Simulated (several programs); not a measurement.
# Many methods on one cell: GaN (P6_3mc)

Measured values to be reproduced:
- band gap: 3.434 eV (gap at Gamma; 300 K; a printed reference work on material properties of III-nitride semiconductors and SiC)
- volume: 11.42 Å³ an atom (from the lattice constants; a axis; 300 K; a printed reference work on material properties of III-nitride semiconductors and SiC)

A 4-atom cell of GaN started from a crystallographic database, relaxed with r2SCAN in the unnamed code, was computed with several methods. The symmetry is P6_3mc (No. 186, hexagonal); a = 3.183 Å, c = 5.184 Å in the conventional setting, 11.37 Å³ an atom. Ga has 4 N at 1.95 Å; N has 4 Ga at 1.95 Å. Spin-unpolarised throughout.

```
CELL_PARAMETERS angstrom
3.18315 0.00000 0.00000
-1.59157 2.75669 0.00000
0.00000 0.00000 5.18363
ATOMIC_POSITIONS crystal
Ga 0.33333 0.66667 0.99911
Ga 0.66667 0.33333 0.49911
N 0.33333 0.66667 0.37589
N 0.66667 0.33333 0.87589
```

Gaps and times are for a single point on this cell; volume and bulk modulus come from each method's own relaxation or energy curve at fixed shape, which is too stiff where a cell has free coordinates or axes. Times are rough, from shared hosts (Arm Neoverse N1; Arm Neoverse V1; NVIDIA H100 80GB HBM3), and each method has its own mesh and cell size. A double dagger marks a value from a curve with shape and coordinates held. PM6 (MOPAC), PM7 (MOPAC), GFN1-xTB (tblite), GFN2-xTB (tblite) treat a cluster of cells at its zone centre, which samples few k points: where these miss a band edge, the gap comes out too large for that reason alone. Gaps from k meshes are read at a limited set of points (mesh, symmetry points, PBE's band edges), so each method's own least gap may be somewhat smaller. Force fields have no electrons; where one was fitted to this phase, its volume and modulus reflect the fit. xTB and the PM methods were fitted mostly to molecules, and can miss a solid's gap by electronvolts. Minimal bases can be far off for gaps. Times of the plane-wave ladder aren't listed, since it ran on unlike processors and cards. GLLB-SC's gap includes the derivative discontinuity. G0W0 is at finite bands, cutoff and mesh. d marks a direct gap, i an indirect one (no mark: not told apart), a dash a value that wasn't computed or didn't pass its checks.

```tsv
method	kind	gap (eV)	own volume (Å³/atom)	bulk modulus (GPa)	atoms computed	processor time
PBEsol	semilocal	–	11.37	–	4	–
GaN.sw (LAMMPS)	force field	–	11.48	206‡	4	–
GaN.tersoff (LAMMPS)	force field	–	11.38	208‡	4	–
light PBE (260 eV and a coarse mesh)	light plane-wave	1.62 d	–	–	4	1.5 s
LDA	semilocal	1.94 d	11.05	–	4	–
PM6 (MOPAC)	semi-empirical	5.01	–	–	cluster	–
GFN1-xTB (tblite)	tight binding	1.50	–	–	cluster	–
PBE	semilocal	1.93 d	11.76	172‡	4	–
GFN2-xTB (tblite)	tight binding	1.88	10.95‡	131‡	cluster	–
GLLB-SC (GPAW)	model potential	2.81	–	–	4	–
PBE/SZV (CP2K)	small basis	2.06 d	12.22‡	159‡	4	–
G0W0@r2SCAN (180 eV screening cutoff)	many-body	3.34	–	–	4	–
PBE+SOC	semilocal	1.93 d	–	–	4	–
PBE/single zeta (GPAW)	small basis	2.22 d	–	–	4	–
r2SCAN	semilocal	2.35 d	11.37	197‡	4	–
PM7 (MOPAC)	semi-empirical	3.32	–	–	cluster	–
LC-ωPBE	hybrid	8.50 d	–	–	4	–
G0W0@PBE0 (180 eV screening cutoff)	many-body	3.88	–	–	4	–
G0W0@PBE (260 eV screening cutoff)	many-body	3.06	–	–	4	–
G0W0@HSE06 (180 eV screening cutoff)	many-body	3.70	–	–	4	–
PBE/DZVP (CP2K)	small basis	1.92 d	11.92‡	165‡	4	–
PBE0	hybrid	3.89 d	–	–	4	–
HSE06	hybrid	3.20 d	11.37	–	4	–
r2SCANh	hybrid	3.07 d	–	–	4	–
DDH-PBE0	hybrid	3.26 d	–	–	4	–
HSE06+SOC	hybrid	3.19 d	–	–	4	–
G0W0@LDA (140 eV screening cutoff)	many-body	3.12	–	–	4	–
```

Against HSE06 (3.20 eV) and with closed or daggered gaps left aside, the nearest gap at the points sampled is that of HSE06+SOC (-0.01 eV) and the farthest that of LC-ωPBE (+5.30 eV). HSE06 is only a yardstick of convenience, and nearness to it can be luck.

Volumes against r2SCAN's: PBEsol 0.0 %, GaN.sw (LAMMPS) +1.0 %, GaN.tersoff (LAMMPS) +0.1 %, LDA -2.8 %, PBE +3.4 %, HSE06 0.0 %.

Comparison with experiment:
- Band gap, measured 3.434 eV: light PBE (260 eV and a coarse mesh) -1.82 eV, LDA -1.49 eV, PM6 (MOPAC) +1.58 eV, GFN1-xTB (tblite) -1.94 eV, PBE -1.50 eV, GFN2-xTB (tblite) -1.56 eV, GLLB-SC (GPAW) -0.63 eV, PBE/SZV (CP2K) -1.38 eV, G0W0@r2SCAN (180 eV screening cutoff) -0.10 eV, PBE+SOC -1.50 eV, PBE/single zeta (GPAW) -1.21 eV, r2SCAN -1.08 eV, PM7 (MOPAC) -0.11 eV, LC-ωPBE +5.07 eV, G0W0@PBE0 (180 eV screening cutoff) +0.45 eV, G0W0@PBE (260 eV screening cutoff) -0.37 eV, G0W0@HSE06 (180 eV screening cutoff) +0.26 eV, PBE/DZVP (CP2K) -1.52 eV, PBE0 +0.46 eV, HSE06 -0.24 eV, r2SCANh -0.36 eV, DDH-PBE0 -0.17 eV, HSE06+SOC -0.24 eV, G0W0@LDA (140 eV screening cutoff) -0.31 eV.
- Volume, measured 11.42 Å³ an atom: PBEsol -0.4 %, GaN.sw (LAMMPS) +0.6 %, GaN.tersoff (LAMMPS) -0.3 %, LDA -3.2 %, PBE +3.0 %, r2SCAN -0.4 %, HSE06 -0.4 %.
The calculations are for a static lattice; samples hold vibrations, temperature and, in optical gaps, excitons. A measured value is shown where most reports agree with it, and only for the quantities listed.

Only the rows marked +SOC include spin-orbit coupling.
